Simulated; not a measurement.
# H4NF: structure and electronic properties, part 2 of 3

Aim: for H4NF, relax cell and atoms and compute bands, density of states and charges.

DFT r2SCAN+D3(BJ), scalar-relativistic, plane waves, PAW.

## Step 4: The relaxation

The input, input.yaml:

```yaml
crystal:
  lattice:
    - [4.4181393305, 0.0, 0.0]
    - [-2.2090696653, 3.8262208977, 0.0]
    - [0.0, 0.0, 7.1400260972]
  atoms:
    - { symbol: H, position: [0.3333333333, 0.6666666667, 0.2282874355] }
    - { symbol: H, position: [0.6666666667, 0.3333333333, 0.7282874355] }
    - { symbol: H, position: [0.4613936707, 0.5386063293, 0.4226911837] }
    - { symbol: H, position: [0.9227873414, 0.4613936707, 0.9226911837] }
    - { symbol: H, position: [0.4613936707, 0.9227873414, 0.4226911837] }
    - { symbol: H, position: [0.5386063293, 0.4613936707, 0.9226911837] }
    - { symbol: H, position: [0.0772126586, 0.5386063293, 0.4226911837] }
    - { symbol: H, position: [0.5386063293, 0.0772126586, 0.9226911837] }
    - { symbol: "N", position: [0.3333333333, 0.6666666667, 0.3741766551] }
    - { symbol: "N", position: [0.6666666667, 0.3333333333, 0.8741766551] }
    - { symbol: F, position: [0.3333333333, 0.6666666667, -0.0020376417] }
    - { symbol: F, position: [0.6666666667, 0.3333333333, 0.4979623583] }
basis:
  ecutwfc: 500
kpoints:
  mp_grid: { grid: [6, 6, 4] }
hamiltonian:
  xc: r2scan
  dispersion: d3bj
scf:
  occupations: { method: gaussian, width: 0.02 }
output:
  forces: true
  stress: true
  eigenvalues: true
  write_density: true
  write_potential: true
  elf: true
  volumetric_format: npy
relax:
  adjacent_minimum: "off"
  f_tol: 0.005
  max_steps: 80
  cell: { stress_tol: 0.05 }
```

Started as:

```console
$ dft run input.yaml --threads 4 --pin off --max-ram 10240MiB --backend cpu --events-out ev --progress --plain --runs-dir out
```

The log of the run:

```text
Warning: the engine holds no damping parameters fitted to this dispersion correction and functional, so the run takes those fitted to r2scan beside the three-body term, which d3bj leaves out (hamiltonian.dispersion, under Limitations)
Warning: RAYON_NUM_THREADS=4 ignored (pool sized by the plan → 4); use --threads N
[... 11 set-up lines as earlier in the session ...]
Crystal: 12 atoms, lattice volume = 120.701 Å³
Basis set: ecut = 500 eV, 3027 PW (Γ), exchange–correlation on 144×144×216 points (64 copies of the dense FFT grid, shifted against one another)
Bands: 28, of which v1, the nominal top of the filled ones, is band 16 counted from 1 (15 counted from 0)
[... 1 set-up line as earlier in the session ...]
Space group: P63mc (ITA 186), of the structure as read, at distance tolerance 4.9e-5 Å
k-points: 21 of 144 (time reversal used)
[... 12 set-up lines as earlier in the session ...]
SCF iter   1: F=—  HF=-2522.502952 eV  |F-HF|=—  |Δ(HF+E_count)|=         —  Δρ=6.12e-3  dr2=3.62e-2  dr2_τ=5.82e-1  ethr=1.77e-3  ⟨swp⟩=6.5  Hψ=3105  notcnv=0  defer=7
preconditioner: auto → Resta (q_TF=auto, 2.187 Å⁻¹)  ε∞=2.0  [insulator: Δε(μ)=6.775 eV  Ē_g=19.326 eV  σ=0.020 eV  W_gap=1.00  n_scr=22 (ndim 8)  ℏωp=19.1 eV  f_vac=0.359  D(μ)=0.00/eV (n_scr^D=0)  ε∞_Penn≈2.0]
SCF iter   2: F=—  HF=-2522.301240 eV  |F-HF|=—  |Δ(HF+E_count)|=   2.02e-1  Δρ=2.97e-3  dr2=3.32e-3  dr2_τ=8.15e-4  ethr=1.13e-4  ⟨swp⟩=3.0  Hψ=1318  notcnv=0  defer=132
SCF iter   3: F=—  HF=-2522.305413 eV  |F-HF|=—  |Δ(HF+E_count)|=   4.17e-3  Δρ=1.25e-3  dr2=8.82e-4  dr2_τ=1.23e-4  ethr=1.04e-5  ⟨swp⟩=2.3  Hψ=802  notcnv=0  defer=132
SCF iter   4: F=—  HF=-2522.305853 eV  |F-HF|=—  |Δ(HF+E_count)|=   4.40e-4  Δρ=1.38e-4  dr2=1.16e-5  dr2_τ=8.52e-6  ethr=2.76e-6  ⟨swp⟩=2.7  Hψ=830  notcnv=0  defer=132
SCF iter   5: F=—  HF=-2522.305860 eV  |F-HF|=—  |Δ(HF+E_count)|=   6.99e-6  Δρ=3.92e-5  dr2=1.27e-6  dr2_τ=1.74e-7  ethr=3.63e-8  ⟨swp⟩=2.3  Hψ=759  notcnv=0  defer=132
SCF iter   6: F=—  HF=-2522.305864 eV  |F-HF|=—  |Δ(HF+E_count)|=   3.66e-6  Δρ=1.59e-5  dr2=2.63e-7  dr2_τ=1.76e-8  ethr=3.98e-9  ⟨swp⟩=2.0  Hψ=772  notcnv=0  defer=132
SCF iter   7: F=-2522.305864 eV  HF=-2522.305864 eV  |F-HF|=2.55e-8  |Δ(HF+E_count)|=   4.81e-8  Δρ=7.06e-6  dr2=4.67e-8  dr2_τ=4.12e-9  ethr=3.13e-10  ⟨swp⟩=15.2  Hψ=4609  notcnv=0
SCF 1 converged in 7 iterations: F = -2522.305864 eV  dr2 = 4.67e-8
relax step   1: F+E_penalty+E_count = -2522.30586365 eV  Δ(F+E_penalty+E_count) = +0.000e0 eV  max|allowed force component| = 2.825e-2 eV/Å  Δτ_max = 0.0000 Å  P = +0.014 GPa  Ω = 120.701 Å³  (7 SCF iters, dr2 threshold 1.00e-7 eV, accepted)
Crystal: 12 atoms, lattice volume = 120.618 Å³
[... 2 set-up lines as earlier in the session ...]
iter 1 solved again at ethr=4.94e-8 eV; its pass at ethr=3.10e-3 eV (dr2=1.58e-5 eV) is discarded
SCF iter   1: F=—  HF=-2522.305995 eV  |F-HF|=—  |Δ(HF+E_count)|=         —  Δρ=1.45e-4  dr2=1.73e-5  dr2_τ=3.04e-4  ethr=4.94e-8  ⟨swp⟩=2.0  Hψ=2520  notcnv=0
preconditioner: auto → Resta (q_TF=auto, 2.187 Å⁻¹)  ε∞=2.0  [insulator: Δε(μ)=6.585 eV  Ē_g=19.237 eV  σ=0.020 eV  W_gap=1.00  n_scr=22 (ndim 8)  ℏωp=19.1 eV  f_vac=0.364  D(μ)=0.00/eV (n_scr^D=0)  ε∞_Penn≈2.0]
SCF iter   2: F=—  HF=-2522.306074 eV  |F-HF|=—  |Δ(HF+E_count)|=   7.89e-5  Δρ=9.16e-5  dr2=4.56e-6  dr2_τ=7.37e-7  ethr=4.94e-8  ⟨swp⟩=2.0  Hψ=956  notcnv=0
SCF iter   3: F=—  HF=-2522.306074 eV  |F-HF|=—  |Δ(HF+E_count)|=   1.18e-8  Δρ=3.48e-5  dr2=8.98e-7  dr2_τ=1.12e-7  ethr=1.43e-8  ⟨swp⟩=2.2  Hψ=771  notcnv=0
SCF iter   4: F=-2522.306074 eV  HF=-2522.306074 eV  |F-HF|=4.19e-8  |Δ(HF+E_count)|=   2.39e-7  Δρ=7.18e-6  dr2=3.16e-8  dr2_τ=3.58e-9  ethr=1.56e-10  ⟨swp⟩=6.9  Hψ=3279  notcnv=0
SCF 2 converged in 4 iterations: F = -2522.306074 eV  dr2 = 3.16e-8
relax step   2: F+E_penalty+E_count = -2522.30607433 eV  Δ(F+E_penalty+E_count) = -2.107e-4 eV  max|allowed force component| = 1.576e-2 eV/Å  Δτ_max = 0.0015 Å  P = +0.003 GPa  Ω = 120.618 Å³  energy of the carried Pulay correction = +5.971e-5 eV  (4 SCF iters, dr2 threshold 4.99e-8 eV, accepted)
Crystal: 12 atoms, lattice volume = 120.514 Å³
iter 1 solved again at ethr=3.32e-7 eV; its pass at ethr=3.10e-3 eV (dr2=1.06e-4 eV) is discarded
SCF iter   1: F=—  HF=-2522.305192 eV  |F-HF|=—  |Δ(HF+E_count)|=         —  Δρ=4.74e-4  dr2=1.02e-4  dr2_τ=5.66e-3  ethr=3.32e-7  ⟨swp⟩=2.2  Hψ=2830  notcnv=0
preconditioner: auto → Resta (q_TF=auto, 2.187 Å⁻¹)  ε∞=2.0  [insulator: Δε(μ)=6.584 eV  Ē_g=19.240 eV  σ=0.020 eV  W_gap=1.00  n_scr=22 (ndim 8)  ℏωp=19.1 eV  f_vac=0.364  D(μ)=0.00/eV (n_scr^D=0)  ε∞_Penn≈2.0]
SCF iter   2: F=—  HF=-2522.306326 eV  |F-HF|=—  |Δ(HF+E_count)|=   1.13e-3  Δρ=2.45e-4  dr2=2.38e-5  dr2_τ=4.80e-6  ethr=3.20e-7  ⟨swp⟩=2.0  Hψ=1176  notcnv=0
SCF iter   3: F=—  HF=-2522.306327 eV  |F-HF|=—  |Δ(HF+E_count)|=   1.62e-6  Δρ=6.84e-5  dr2=2.61e-6  dr2_τ=6.49e-7  ethr=7.43e-8  ⟨swp⟩=2.8  Hψ=896  notcnv=0
SCF iter   4: F=—  HF=-2522.306332 eV  |F-HF|=—  |Δ(HF+E_count)|=   4.87e-6  Δρ=2.88e-5  dr2=4.65e-7  dr2_τ=5.79e-8  ethr=8.16e-9  ⟨swp⟩=2.6  Hψ=846  notcnv=0
SCF iter   5: F=—  HF=-2522.306333 eV  |F-HF|=—  |Δ(HF+E_count)|=   1.67e-7  Δρ=1.52e-5  dr2=1.22e-7  dr2_τ=1.24e-8  ethr=1.45e-9  ⟨swp⟩=2.2  Hψ=755  notcnv=0
SCF iter   6: F=-2522.306333 eV  HF=-2522.306333 eV  |F-HF|=2.71e-9  |Δ(HF+E_count)|=   1.14e-7  Δρ=1.69e-6  dr2=1.99e-9  dr2_τ=2.31e-10  ethr=4.85e-11  ⟨swp⟩=6.6  Hψ=3205  notcnv=0
SCF 3 converged in 6 iterations: F = -2522.306333 eV  dr2 = 1.99e-9
relax step   3: F+E_penalty+E_count = -2522.30633263 eV  Δ(F+E_penalty+E_count) = -2.583e-4 eV  max|allowed force component| = 1.208e-2 eV/Å  Δτ_max = 0.0066 Å  P = -0.004 GPa  Ω = 120.514 Å³  energy of the carried Pulay correction = +1.358e-4 eV  (6 SCF iters, dr2 threshold 1.55e-8 eV, accepted)
Crystal: 12 atoms, lattice volume = 120.506 Å³
iter 1 solved again at ethr=5.51e-9 eV; its pass at ethr=3.10e-3 eV (dr2=1.76e-6 eV) is discarded
SCF iter   1: F=—  HF=-2522.306337 eV  |F-HF|=—  |Δ(HF+E_count)|=         —  Δρ=5.90e-5  dr2=2.02e-6  dr2_τ=4.52e-6  ethr=5.51e-9  ⟨swp⟩=2.8  Hψ=2582  notcnv=0
preconditioner: auto → Resta (q_TF=auto, 2.187 Å⁻¹)  ε∞=2.0  [insulator: Δε(μ)=6.586 eV  Ē_g=19.240 eV  σ=0.020 eV  W_gap=1.00  n_scr=22 (ndim 8)  ℏωp=19.1 eV  f_vac=0.364  D(μ)=0.00/eV (n_scr^D=0)  ε∞_Penn≈2.0]
SCF iter   2: F=—  HF=-2522.306341 eV  |F-HF|=—  |Δ(HF+E_count)|=   4.24e-6  Δρ=3.01e-5  dr2=4.61e-7  dr2_τ=3.37e-8  ethr=5.51e-9  ⟨swp⟩=2.0  Hψ=916  notcnv=0
SCF iter   3: F=—  HF=-2522.306341 eV  |F-HF|=—  |Δ(HF+E_count)|=   8.13e-8  Δρ=8.05e-6  dr2=5.39e-8  dr2_τ=1.05e-8  ethr=1.44e-9  ⟨swp⟩=2.9  Hψ=959  notcnv=0
SCF iter   4: F=-2522.306341 eV  HF=-2522.306341 eV  |F-HF|=1.78e-9  |Δ(HF+E_count)|=  2.77e-10  Δρ=2.40e-6  dr2=5.26e-9  dr2_τ=5.58e-10  ethr=2.85e-11  ⟨swp⟩=8.7  Hψ=3030  notcnv=0
SCF 4 converged in 4 iterations: F = -2522.306341 eV  dr2 = 5.26e-9
relax step   4: F+E_penalty+E_count = -2522.30634142 eV  Δ(F+E_penalty+E_count) = -8.792e-6 eV  max|allowed force component| = 8.298e-3 eV/Å  Δτ_max = 0.0001 Å  P = +0.001 GPa  Ω = 120.506 Å³  energy of the carried Pulay correction = +1.414e-4 eV  (4 SCF iters, dr2 threshold 9.11e-9 eV, accepted)
Crystal: 12 atoms, lattice volume = 120.512 Å³
iter 1 solved again at ethr=2.34e-9 eV; its pass at ethr=3.10e-3 eV (dr2=7.50e-7 eV) is discarded
SCF iter   1: F=—  HF=-2522.306338 eV  |F-HF|=—  |Δ(HF+E_count)|=         —  Δρ=3.71e-5  dr2=9.00e-7  dr2_τ=1.05e-5  ethr=2.34e-9  ⟨swp⟩=2.0  Hψ=2296  notcnv=0
preconditioner: auto → Resta (q_TF=auto, 2.187 Å⁻¹)  ε∞=2.0  [insulator: Δε(μ)=6.586 eV  Ē_g=19.239 eV  σ=0.020 eV  W_gap=1.00  n_scr=22 (ndim 8)  ℏωp=19.1 eV  f_vac=0.364  D(μ)=0.00/eV (n_scr^D=0)  ε∞_Penn≈2.0]
SCF iter   2: F=—  HF=-2522.306340 eV  |F-HF|=—  |Δ(HF+E_count)|=   2.31e-6  Δρ=1.80e-5  dr2=1.76e-7  dr2_τ=1.73e-8  ethr=2.34e-9  ⟨swp⟩=2.0  Hψ=914  notcnv=0
SCF iter   3: F=—  HF=-2522.306340 eV  |F-HF|=—  |Δ(HF+E_count)|=   2.58e-8  Δρ=6.71e-6  dr2=3.12e-8  dr2_τ=4.73e-9  ethr=5.51e-10  ⟨swp⟩=2.0  Hψ=840  notcnv=0
SCF iter   4: F=-2522.306340 eV  HF=-2522.306340 eV  |F-HF|=2.77e-9  |Δ(HF+E_count)|=  3.37e-11  Δρ=2.02e-6  dr2=2.81e-9  dr2_τ=2.98e-10  ethr=1.34e-11  ⟨swp⟩=6.0  Hψ=2933  notcnv=0
SCF 5 converged in 4 iterations: F = -2522.306340 eV  dr2 = 2.81e-9
relax step   5: F+E_penalty+E_count = -2522.30633998 eV  Δ(F+E_penalty+E_count) = +1.442e-6 eV  max|allowed force component| = 2.086e-3 eV/Å  Δτ_max = 0.0003 Å  P = +0.000 GPa  Ω = 120.512 Å³  energy of the carried Pulay correction = +1.373e-4 eV  (4 SCF iters, dr2 threshold 4.30e-9 eV, accepted)
[... 1 set-up line as earlier in the session ...]
iter 1 solved again at ethr=1.78e-7 eV; its pass at ethr=3.10e-3 eV (dr2=5.71e-5 eV) is discarded
SCF iter   1: F=—  HF=-2522.306249 eV  |F-HF|=—  |Δ(HF+E_count)|=         —  Δρ=4.84e-6  dr2=5.21e-9  dr2_τ=8.96e-9  ethr=1.78e-7  ⟨swp⟩=3.3  Hψ=4692  notcnv=0
eigensolver tolerance schedule: the retry pair's looser diagonalisation over-reported the residual by 10968.94 of it (diagonalisation noise at 1.71 of the residual, at the tolerance the schedule requests for it); recorded, not acted on — ethr = c·dr2/N_el stays at c = 1.0e-1
SCF iter   2: F=—  HF=-2522.306251 eV  |F-HF|=—  |Δ(HF+E_count)|=   2.01e-6  Δρ=2.60e-6  dr2=2.02e-9  dr2_τ=9.99e-10  ethr=1.63e-11  ⟨swp⟩=3.7  Hψ=1235  notcnv=0
SCF iter   3: F=—  HF=-2522.306251 eV  |F-HF|=—  |Δ(HF+E_count)|=   3.39e-9  Δρ=8.85e-7  dr2=4.79e-10  dr2_τ=1.70e-10  ethr=6.30e-12  ⟨swp⟩=2.0  Hψ=875  notcnv=0
SCF iter   4: F=-2522.306251 eV  HF=-2522.306251 eV  |F-HF|=2.36e-11  |Δ(HF+E_count)|=  3.99e-10  Δρ=3.05e-7  dr2=7.99e-11  dr2_τ=8.35e-12  ethr=1.00e-12  ⟨swp⟩=5.4  Hψ=2827  notcnv=0
SCF 6 converged in 4 iterations: F = -2522.306251 eV  dr2 = 7.99e-11
relax step   6: F+E_penalty+E_count = -2522.30625115 eV  Δ(F+E_penalty+E_count) = +8.883e-5 eV  max|allowed force component| = 2.093e-3 eV/Å  Δτ_max = 0.0000 Å  P = -0.000 GPa  Ω = 120.512 Å³  stress off target by 1.24e-3 GPa  SCF on the basis re-selected at this cell (its energy is not comparable with the rows above)  (4 SCF iters)
basis re-selected at this cell: Δ(F+E_penalty+E_count) = +8.883e-5 eV, ΔP = -0.000 GPa vs the last step (what re-selecting the basis moved, of the pressure what is left beyond the Pulay correction that the steps carried, after the strain that the cell walked since its last selection, with what the two solves' SCF thresholds leave and, on support functions, any second-order correction that the steps lacked; it is no measure of the basis error at this ecutwfc). This SCF's stress stands 1.24e-3 GPa from its target on what of the cell is left free (relax.cell.stress_tol is 5.00e-2 GPa) and its largest allowed force component is 2.09e-3 eV/Å (relax.f_tol is 5.00e-3 eV/Å): within both
WARN: The input density's exchange-correlation potential varies sharply where the density is thin. Do not read a vacuum level from v_tot or v_xc, or from such a field of the output density. On a cell that repeats whose density bears no net charge and no dipole along the vacuum's axis use v_es (v_loc + v_h of the components); under efield.dipole_correction with no amplitude use v_es + v_field, which holds any external_charges[].barrier, or the levels of the report's work_function block, which leave it out; under a non-zero efield.amplitude the vacuum is tilted and has no level; on a cell that repeats and bears such a dipole with no correction it is tilted too, and efield.dipole_correction with no amplitude gives each side of its ramp a level where efield: is served; in a cell that repeats whose density bears a net charge (total_charge, or a fill off its count) it is curved and has none; of a slab under crystal.periodic whose density bears no net charge use v_es, which has a level on each side, short of where the two are joined; of another it falls or rises all the way out and has none; of a slab beside external_charges read slab_vacuum_level instead, which it has where they leave it neutral. The grid or the basis barely resolves most such structure, and the values can differ between equally converged runs; as a rule a tighter scf.convergence.dr2_threshold does not remove it. Where the density itself ripples (under the LDA too) a higher basis.ecutwfc lessens it. The files hold the spikes' plane waves up to the density's cutoff. Files: v_tot and the like, and their columns of v_z.tsv (output.write_potential); v_xc and the like, and their columns of v_comp_z.tsv (output.write_potential_components); where files of the output density stand in their place, no point of their own thin density is over the threshold below, and this is of outcome.potential() and, of a run that writes arrays (npy), the arrays of these names. Measured: with its Gaussian average of σ = 0.25 Å subtracted twice, the exchange-correlation potential is over 0.1 eV at 88 of the grid points where the equally averaged density (valence and model cores) is under 1e-3 e/Å³, and 3.13 eV at the most among them, at an averaged density of 8.9e-4 e/Å³. See output.write_potential in the manual, Limitations
SCF converged after 4 iterations
Free energy (F): -2522.306251 eV
Harris-Foulkes:  -2522.306251 eV  (|F-HF|=2.36e-11)
Internal energy: -2522.306251 eV  (E = F + TS)
E sigma→0 (E₀):  -2522.306251 eV
Fermi energy:    -0.401423 eV
--- Per-component energies (eV) ---
  E_band       = -330.010732
  E_kinetic    = 794.090652
  E_local      = -2697.045767  (includes V_loc(G=0)·N_el)
  E_nonlocal   = 249.787024
  E_hartree    = 990.012766
  E_xc         = -349.327761
  E_vxc        = -506.052355  (∫ρ·V_xc dr)
  E_paw        = -669.772140  (= ΣΔE_a)
  E_vpaw       = -185.703397  (= ΣTr[D̂ρ^β])
  E_aug_tail   = -0.001403  (compensation charges beyond the density's cutoff)
  E_vtau       = 34.888641  (kinetic-family band-sum trace: ∫τ·v_τ [+ j·A + Jᵃ·Aᵃ] dr)
  E_ewald      = -839.715960
  E_disp       = -0.211751  (pairwise vdW)
  E_core_change = -0.121912  (= ΣΔE_core)
  E_smearing   = -0.000000  (= −TS)
  E_closure    = 0.000000  (closes the sum)
  Σ components = -2522.306251   (vs F -2522.306251, Δ=0.00e0)
--- Forces (eV/Å), atoms counted from 1 ---
  atom   1  H     -0.00000000     0.00000000    -0.00112314
  atom   2  H      0.00000000    -0.00000000    -0.00112314
  atom   3  H     -0.00035496     0.00020494    -0.00024331
  atom   4  H     -0.00035496    -0.00020494    -0.00024331
  atom   5  H      0.00000000    -0.00040987    -0.00024331
  atom   6  H      0.00035496    -0.00020494    -0.00024331
  atom   7  H      0.00035496     0.00020494    -0.00024331
  atom   8  H     -0.00000000     0.00040987    -0.00024331
  atom   9  N     -0.00000000     0.00000000     0.00210573
  atom  10  N      0.00000000    -0.00000000     0.00210573
  atom  11  F     -0.00000000     0.00000000    -0.00017904
  atom  12  F      0.00000000    -0.00000000    -0.00017904
  max |Σ_I F_I| component: 1.47e-4 eV/Å
--- Stress (GPa, compression-positive) ---
        0.000322       0.000000      -0.000000
        0.000000       0.000322      -0.000000
       -0.000000      -0.000000      -0.001236
  P = ⅓ Tr σ = -0.0002 GPa (-0.002 kbar)
--- Band table (eV; the first three rows and the last of 21) ---
  k-point 0: bands = ["-24.1806", "-24.0871", "-19.8365", "-19.6700", "-8.8727", "-8.8727", "-8.7369", "-8.7369", "-8.7184", "-8.7119", "-4.2130", "-4.1518", "-4.1518", "-4.1341", "-3.9561", "-3.9561", "2.8916", "5.6042", "6.4133", "9.6460", "9.7291", "9.7291", "10.1283", "10.1283", "10.8635", "10.9585", "10.9585", "12.4950"]
  k-point 1: bands = ["-24.1673", "-24.1011", "-19.8121", "-19.6944", "-8.8534", "-8.8534", "-8.7575", "-8.7575", "-8.7090", "-8.7043", "-4.2287", "-4.1746", "-4.1228", "-4.1228", "-3.9844", "-3.9844", "3.1728", "4.8564", "7.2488", "9.4217", "9.7760", "9.7760", "10.0547", "10.0547", "11.1786", "11.1941", "11.1941", "12.0163"]
  k-point 2: bands = ["-24.1345", "-24.1345", "-19.7532", "-19.7532", "-8.8061", "-8.8061", "-8.8061", "-8.8061", "-8.6981", "-8.6981", "-4.2295", "-4.2295", "-4.0532", "-4.0532", "-4.0532", "-4.0532", "3.9041", "3.9041", "8.4783", "8.4783", "9.9027", "9.9027", "9.9027", "9.9027", "11.7012", "11.7012", "11.8388", "11.8388"]
  k-point 20: bands = ["-24.0649", "-24.0649", "-19.8820", "-19.8820", "-9.0517", "-9.0517", "-8.8893", "-8.8893", "-8.4675", "-8.4675", "-4.4711", "-4.4711", "-3.8682", "-3.8682", "-3.8021", "-3.8021", "5.8771", "5.8771", "7.0235", "7.0235", "8.0952", "8.0952", "9.9968", "9.9968", "10.3101", "10.3101", "11.5573", "11.5573"]
--- Relaxed structure (5 steps of the walk, 5 accepted, 1 SCFs on fresh bases) ---
  F+E_penalty+E_count = -2522.30625115 eV   max|allowed force component| = 2.093e-3 eV/Å   (the final SCF, on the basis selected at the relaxed cell)
  cell:  # Å, volume = 120.5116 Å³
    - [4.41746544626596, 2.886297886869628e-11, -1.1556818752255049e-19]
    - [-2.208732723157976, 3.8256372967918524, 5.778409376193007e-20]
    - [-1.867663767907315e-19, 1.6115387816592888e-33, 7.131021690060699]
  atoms:
    - { symbol: H, position: [0.3333333333333333, 0.6666666666666666, 0.22862257112819323] }
    - { symbol: H, position: [0.6666666666666665, 0.33333333333333326, 0.7286225711281934] }
    - { symbol: H, position: [0.461632887112152, 0.5383671128878478, 0.4228471304241931] }
    - { symbol: H, position: [0.9232657742243043, 0.46163288711215217, 0.9228471304241932] }
    - { symbol: H, position: [0.4616328871121521, 0.9232657742243041, 0.4228471304241931] }
    - { symbol: H, position: [0.538367112887848, 0.4616328871121521, 0.9228471304241932] }
    - { symbol: H, position: [0.07673422577569577, 0.5383671128878478, 0.4228471304241931] }
    - { symbol: H, position: [0.5383671128878479, 0.07673422577569582, 0.9228471304241932] }
    - { symbol: N, position: [0.3333333333333333, 0.6666666666666666, 0.374538057111286] }
    - { symbol: N, position: [0.6666666666666665, 0.33333333333333326, 0.8745380571112864] }
    - { symbol: F, position: [0.3333333333333333, 0.6666666666666666, -0.0032020195120583874] }
    - { symbol: F, position: [0.6666666666666665, 0.33333333333333326, 0.49679798048794166] }
```

Run time: 43 s. Hardware: 4 threads of Intel Xeon at 2.50GHz (Skylake/Cascade Lake), shared host; peak memory 0.68 GiB.

The steps of the relaxation:

```
step  energy from step 1 (eV/cell)  largest force component (eV/Å)  pressure (GPa)  volume (Å³)
   1                        0.0000                          0.0282            0.01       120.70
   2                       -0.0002                          0.0158            0.00       120.62
   3                       -0.0005                          0.0121            0.00       120.51
   4                       -0.0005                          0.0083            0.00       120.51
   5                       -0.0005                          0.0021            0.00       120.51
   6                       -0.0004                          0.0021            0.00       120.51
```

Step 1 is the start. Step 6 repeats the geometry before it on a plane-wave basis chosen anew for that cell, so its energy need not be comparable with the rows above.

|  | before | after | change |
| --- | --- | --- | --- |
| a (Å) | 4.418 | 4.417 | 0.0 % |
| b (Å) | 4.418 | 4.417 | 0.0 % |
| c (Å) | 7.140 | 7.131 | -0.1 % |
| volume (Å³/atom) | 10.06 | 10.04 | -0.2 % |
| shortest distance (Å) | 1.039 | 1.040 | +0.1 % |
| space group (0.01 Å) | P6_3mc | P6_3mc | same |

The run keeps the 12 symmetry operations of the start, so it could not have lowered the symmetry.

Density in a lattice plane of the grid's cell (edges 4.42 and 7.13 Å, at 0.333 of the third edge), which holds H and N and F.

Values in e/Å³, 12 rows by 8 columns:
```
 0.10  0.04  0.05  0.19  1.20  3.18  2.64  0.72
 0.05  0.01  0.02  0.10  0.79  3.28  2.44  0.39
 0.01  0.00  0.00  0.03  0.24  1.52  0.92  0.11
 0.01  0.00  0.00  0.01  0.08  0.31  0.22  0.05
 0.02  0.01  0.01  0.04  0.31  1.53  1.06  0.15
 0.06  0.03  0.04  0.09  1.11 10.95  6.80  0.40
 0.10  0.09  0.09  0.11  0.39  1.91  1.29  0.20
 0.05  0.06  0.06  0.04  0.05  0.10  0.08  0.04
 0.01  0.02  0.02  0.01  0.01  0.01  0.01  0.01
 0.01  0.01  0.01  0.01  0.00  0.00  0.00  0.00
 0.02  0.03  0.03  0.02  0.02  0.03  0.02  0.02
 0.06  0.07  0.06  0.07  0.22  0.38  0.34  0.16
```
Columns run along the first of these edges and rows up along the second, over one cell in 8 and 12 even steps from the bottom left corner. Atoms in the plane (fractional): H at (0.67, 0.73), N at (0.67, 0.87), F at (0.67, 0.50).

ELF in the same plane.

Values, 12 rows by 8 columns:
```
0.16 0.08 0.05 0.51 0.89 0.53 0.74 0.88
0.12 0.01 0.02 0.31 0.70 0.55 0.66 0.62
0.02 0.00 0.00 0.07 0.59 0.97 0.92 0.34
0.01 0.00 0.00 0.01 0.06 0.24 0.16 0.04
0.03 0.00 0.01 0.11 0.58 0.81 0.78 0.42
0.04 0.07 0.06 0.10 0.74 0.57 0.73 0.57
0.16 0.26 0.28 0.11 0.50 0.81 0.79 0.24
0.12 0.19 0.19 0.07 0.09 0.38 0.31 0.04
0.02 0.07 0.06 0.01 0.01 0.02 0.02 0.00
0.01 0.01 0.01 0.00 0.00 0.00 0.00 0.00
0.03 0.17 0.13 0.02 0.04 0.07 0.07 0.02
0.04 0.23 0.14 0.11 0.59 0.56 0.58 0.50
```
Columns run along the first of these edges and rows up along the second, over one cell in 8 and 12 even steps from the bottom left corner. Atoms in the plane (fractional): H at (0.67, 0.73), N at (0.67, 0.87), F at (0.67, 0.50).

Both are smooth fields of the valence electrons: close to the nuclei they are not physical.

Outside the cores ELF peaks at 0.99 at H; 0.82 in the shell around F, 0.6 Å from F.

[end of part 2 of 3]
